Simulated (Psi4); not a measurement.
# CH4S (SMILES CS), step by step

We compute a structure relaxation (HF-3c/MINIX), then the harmonic vibrations (HF-3c/MINIX), then the energy (MP2-F12/cc-pVDZ-F12) of CH4S. 

Program for the calculation: Psi4 1.11.

**What is known from experiment.**

The best-established values are the rotational constants of the main isotopologue, CH₃³²SH, from a global fit to the torsional states vₜ = 0, 1 and 2: A = 3.4279249 ± 0.0000017, B = 0.4320294 ± 0.0000032 and C = 0.4132203 ± 0.0000021 cm⁻¹ [1]. The work includes millimetre and submillimetre spectra of the gas, taken at room temperature and 20–40 µbar [1]. The constants belong to the rho-axis system, so calculated principal-axis values of A and B must be transformed before comparison; C is unaffected by that rotation.

The same fit gives the threefold term of the methyl torsional barrier as V₃ = 441.69136 ± 0.00024 cm⁻¹, and an earlier fit printed beside it is lower by about 0.25 cm⁻¹ [1]. A compiled value is 443.029 ± 0.07 cm⁻¹ [2]. These differences exceed the fitting errors, perhaps because V₃ depends on the other terms in the torsional model.

Reference works give a first ionisation potential of 9.440 ± 0.005 eV [3], a proton affinity of 773.4 kJ/mol [6] and a total dipole moment of 1.52 D [7]. The standard enthalpy of formation of the gas is listed as −22.34 [4] and −22.3 kJ/mol [5], which agree within rounding. Relative to a static calculation, zero-point motion lowers the proton affinity by roughly 20 kJ/mol and normally leaves B and C slightly below their equilibrium values.

The compiled bond lengths are old microwave results: C–S 1.8170 ± 0.0002 Å and S–H 1.3298 ± 0.004 Å [9]. The narrow C–S uncertainty does not cover the difference between effective and equilibrium structures. The C–H length of 1.1045 ± 0.002 Å [9] is doubtful, being longer than is usual for a methyl C–H bond. Also doubtful for the free molecule is the methyl proton shift of 2.00 ppm [8], since such shifts are commonly tabulated for solutions.

Sources

[1] "Rotational spectroscopy of methyl mercaptan CH$_3$$^{32}$SH at millimeter and submillimeter wavelengths" (2019, arXiv:1908.07790)
[2] a printed reference work, on internal rotation barriers of small gas-phase molecules
[3] a printed reference work, on ionization potentials of molecular species
[4] a printed reference work, on thermodynamic data of sulfur compounds
[5] a printed reference work, on standard thermodynamic properties of carbon compounds
[6] a printed reference work, on gas-phase proton affinities of small molecules
[7] a printed reference work, on selected electric dipole moments of small molecules
[8] a printed reference work, on organic acidities, proton shifts and infrared bands
[9] a printed reference work, on bond lengths and angles of small carbon compounds

The runs below aren't set against these values.

**1. The molecule**

CH4S has 6 atoms, charge 0, and is taken as a singlet. SMILES: `CS`. The shape is that of a PBE0-D4/def2-TZVP optimisation. The run starts from this shape.

Bond lengths: C1–S2 1.806 Å, C1–H3 1.089 Å, C1–H4 1.090 Å, C1–H5 1.089 Å, S2–H6 1.342 Å. Angles: C1–S2–H6 97.1°, S2–C1–H3 111.5°, S2–C1–H4 106.2°, S2–C1–H5 111.5°, H3–C1–H4 108.6°, H3–C1–H5 110.3°, H4–C1–H5 108.6°.

**2. A geometry optimisation at HF-3c/MINIX (density fitting) (run 1)**

job.in reads:

```
memory 1600 MB

molecule mol {
  0 1
  C     -0.144730    -0.282510    -0.375110
  S      0.565000     0.041950     1.253720
  H     -1.183620     0.040360    -0.430010
  H     -0.109440    -1.363350    -0.511920
  H      0.439040     0.186520    -1.166170
  H      0.433740     1.377050     1.229490
  symmetry c1
}

set reference rks
set geom_maxiter 60

e = optimize('hf-3c')
print_variables()
```

Started as:

```bash
$ psi4 -n 1 job.in job.out
```

job.out:

```text
[...]
  Running in c1 symmetry.
[...]
  Nuclear repulsion =   56.535149759898182
[...]
  Multiplicity = 1
[...]
  Nalpha       = 13
  Nbeta        = 13
[...]
    Number of basis functions: 23
[...]
   @DF-RKS iter   1:  -435.46640254447976   -1.28180e+00   8.68137e-03 ADIIS/DIIS
[...]
   @DF-RKS iter   6:  -435.50253211694593   -5.11591e-13   1.80406e-09 DIIS
[...]
    Orbital Energies [Eh]
    ---------------------
    Doubly Occupied:
       1A    -91.278255     2A    -11.189441     3A     -8.896822
       4A     -6.545980     5A     -6.544540     6A     -6.541726
       7A     -1.025633     8A     -0.862369     9A     -0.604582
      10A     -0.592051    11A     -0.521465    12A     -0.450753
      13A     -0.350131
[...]
  @DF-RKS Final Energy:  -435.50253211694593
   => Energetics <=
    Nuclear Repulsion Energy =             55.5653879890559210
    One-Electron Energy =                -711.3401837979222364
    Two-Electron Energy =                 220.2663434770643960
    Total Energy =                       -435.5025321169458721
[...]
  -Total Gradient:
     Atom            X                  Y                   Z
    ------   -----------------  -----------------  -----------------
       1       -0.000014630697     0.000017567663    -0.000028908661
       2        0.000012914511     0.000027648950     0.000033976943
       3        0.000019273280    -0.000018920551    -0.000009215858
       4       -0.000002370360     0.000029869793     0.000000785945
       5       -0.000016580899    -0.000022122642     0.000007046288
       6        0.000001394167    -0.000034043212    -0.000003684661
[...]
```

On the terminal:

```text
Optimizer: Optimization complete!
```

Run time: 7.8 s. Hardware: 1 thread of Intel Xeon Platinum 8259CL at 2.50GHz (Skylake/Cascade Lake), shared host; peak memory 0.22 GiB.

The path in brief:

```csv
step,energy from the first frame kept (eV),largest force (eV/Å)
0,0.0000,1.4166
1,-0.0378,0.2808
2,-0.0422,0.0863
3,-0.0424,0.0229
4,-0.0424,0.0023
```

After the run. Bond lengths: C1–S2 1.848 Å, C1–H3 1.087 Å, C1–H4 1.089 Å, C1–H5 1.087 Å, S2–H6 1.372 Å. Angles: C1–S2–H6 96.3°, S2–C1–H3 111.3°, S2–C1–H4 107.7°, S2–C1–H5 111.3°, H3–C1–H4 108.5°, H3–C1–H5 109.4°, H4–C1–H5 108.5°.

**3. Vibrational wavenumbers at HF-3c/MINIX (run 2)**

ch4s.in reads:

```
memory 1600 MB

molecule molecule1 {
  0 1
  C
  S 1 1.847901
  H 1 1.087483 2 111.34919
  H 1 1.08859 3 108.49629 2 118.34551
  H 1 1.087482 3 109.36239 4 118.17306
  H 2 1.37198 1 96.34254 5 61.17119
}

set {
  t 298.15
  rotational_symmetry_number 1
  scf_type pk
}

result, w = frequency("hf-3c", return_wfn=True)
print_variables()
```

Started as:

```bash
$ psi4 -i ch4s.in -o ch4s.out -n 1
```

ch4s.out:

```text
[...]
  Running in c1 symmetry.
[...]
  Nuclear repulsion =   55.565392871955090
[...]
  Multiplicity = 1
[...]
  Nalpha       = 13
  Nbeta        = 13
[...]
    Number of basis functions: 23
[...]
   @RHF iter   1:  -435.46617944209322   -1.34852e+00   8.81001e-03 DIIS/ADIIS
[...]
  -Total Gradient:
     Atom            X                  Y                   Z
    ------   -----------------  -----------------  -----------------
       1        0.000021091898     0.000010672130    -0.000014780551
       2        0.000020561853     0.000011361875     0.000035561546
       3       -0.000010596620    -0.000034080868    -0.000009602135
       4        0.000032557249     0.000017964337     0.000000670702
       5       -0.000035138964     0.000009756648    -0.000009334841
       6       -0.000028475416    -0.000015674122    -0.000002514722
[...]
   @RHF iter  10:  -435.50257039877829   -1.70530e-13   3.42155e-09 DIIS
[...]
  @RHF Final Energy:  -435.50257039877829
   => Energetics <=
    Nuclear Repulsion Energy =             55.5653928719550834
    One-Electron Energy =                -711.3404175546472743
    Two-Electron Energy =                 220.2665340750779137
    Total Energy =                       -435.5025703987782890
[...]
  ==> Harmonic Vibrational Analysis <==
[...]
  Freq [cm^-1]                 232.2257            813.9431            887.7602
[...]
  IR activ [km/mol]            17.0148              4.6855              1.6520
[...]
  Freq [cm^-1]                1112.4537           1238.5015           1608.0053
[...]
  IR activ [km/mol]            11.4112             18.8514              1.9924
[...]
  Freq [cm^-1]                1714.7975           1723.7234           2965.5035
[...]
  IR activ [km/mol]            10.0586              9.8570             36.3291
[...]
  Freq [cm^-1]                3536.6363           3671.3971           3681.2684
[...]
```

Standard output:

```text
Warning: used thermodynamics relations inappropriate for low-frequency modes: ['232.2257']
```

Run time: 5.7 s. Hardware: 1 thread of Intel Xeon Platinum 8259CL at 2.50GHz (Skylake/Cascade Lake), shared host; peak memory 0.23 GiB.

**4. The energy at MP2-F12/cc-pVDZ-F12 (density fitting, density fitting for correlation) (run 3)**

job.dat reads:

```
memory 1600 MB

molecule {
  0 1
  C     -0.154818    -0.293263    -0.399484
  S      0.570338     0.045237     1.266140
  H     -1.188362     0.040139    -0.456495
  H     -0.129976    -1.369891    -0.558491
  H      0.422349     0.185227    -1.187230
  H      0.426481     1.408867     1.219796
  symmetry c1
}

set globals {
  freeze_core true
}

E, wfn = energy('mp2-f12/cc-pVDZ-F12', return_wfn=True)
```

Started as:

```bash
$ psi4 -n 1 job.dat job.out
```

job.out:

```text
[...]
  Running in c1 symmetry.
[...]
  Nuclear repulsion =   55.565395418621677
[...]
  Multiplicity = 1
[...]
  Nalpha       = 13
  Nbeta        = 13
[...]
    Number of basis functions: 105
[...]
   @DF-RHF iter   1:  -437.69527470442409   -4.63371e-01   3.05522e-03 ADIIS/DIIS
[...]
   @DF-RHF iter  11:  -437.75544145105391   -3.52429e-12   2.75387e-09 DIIS
[...]
    Orbital Energies [Eh]
    ---------------------
    Doubly Occupied:
       1A    -91.956638     2A    -11.261095     3A     -8.956820
       4A     -6.638318     5A     -6.637273     6A     -6.635587
       7A     -1.029182     8A     -0.867129     9A     -0.603845
      10A     -0.589315    11A     -0.525736    12A     -0.459124
      13A     -0.357495
[...]
  @DF-RHF Final Energy:  -437.75544145105391
   => Energetics <=
    Nuclear Repulsion Energy =             55.5653954186216765
    One-Electron Energy =                -713.6065592596759188
    Two-Electron Energy =                 220.2857223900002452
    Total Energy =                       -437.7554414510539118
[...]
 Multipole Moments:
 ------------------------------------------------------------------------------------
     Multipole            Electronic (a.u.)      Nuclear  (a.u.)        Total (a.u.)
 ------------------------------------------------------------------------------------
 L = 1.  Multiply by 2.5417464519 to convert [e a0] to [Debye]
 Dipole X            :          1.3965421           -1.6762053           -0.2796632
 Dipole Y            :         -0.2056473            0.3911118            0.1854645
 Dipole Z            :          3.0374719           -3.6170912           -0.5796192
 Magnitude           :                                                    0.6697515
[...]
```

Run time: 45 s. Hardware: 1 thread of Intel Xeon Platinum 8259CL at 2.50GHz (Skylake/Cascade Lake), shared host; peak memory 2 GiB.

**5. Results**

| quantity | value |
| --- | --- |
| run 1, HF-3c/MINIX: total energy at the end | -435.50253 Eh |
| run 1, HF-3c/MINIX: dipole moment | 1.69 D |
| run 1, HF-3c/MINIX: HOMO energy | -9.53 eV |
| run 1, HF-3c/MINIX: LUMO energy | 7.80 eV |
| run 1, HF-3c/MINIX: HOMO–LUMO gap | 17.33 eV |
| run 2, HF-3c/MINIX: total energy | -435.50257 Eh |
| run 2, HF-3c/MINIX: lowest harmonic wavenumber | 232 cm⁻¹ |
| run 2, HF-3c/MINIX: highest harmonic wavenumber | 3681 cm⁻¹ |
| run 2, HF-3c/MINIX: zero-point energy | 138.7 kJ/mol |
| run 2, HF-3c/MINIX: ideal-gas entropy at 298.15 K (symmetry number 1 as used) | 60.4 cal/(mol K) |
| run 3, MP2-F12/cc-pVDZ-F12: total energy | -438.16744 Eh |
| run 3, MP2-F12/cc-pVDZ-F12: HOMO energy (Hartree–Fock orbitals) | -9.73 eV |
| run 3, MP2-F12/cc-pVDZ-F12: LUMO energy (Hartree–Fock orbitals) | 1.65 eV |
| run 3, MP2-F12/cc-pVDZ-F12: HOMO–LUMO gap (Hartree–Fock orbitals) | 11.37 eV |
| run 3, MP2-F12/cc-pVDZ-F12: correlation energy (6 core orbitals frozen) | -407.0 mEh |

In words: The optimisation (run 1, HF-3c/MINIX) took 5 steps and changed the energy by -0.042 eV. All 12 modes (run 2, HF-3c/MINIX) are real, so the shape is a minimum at this level.
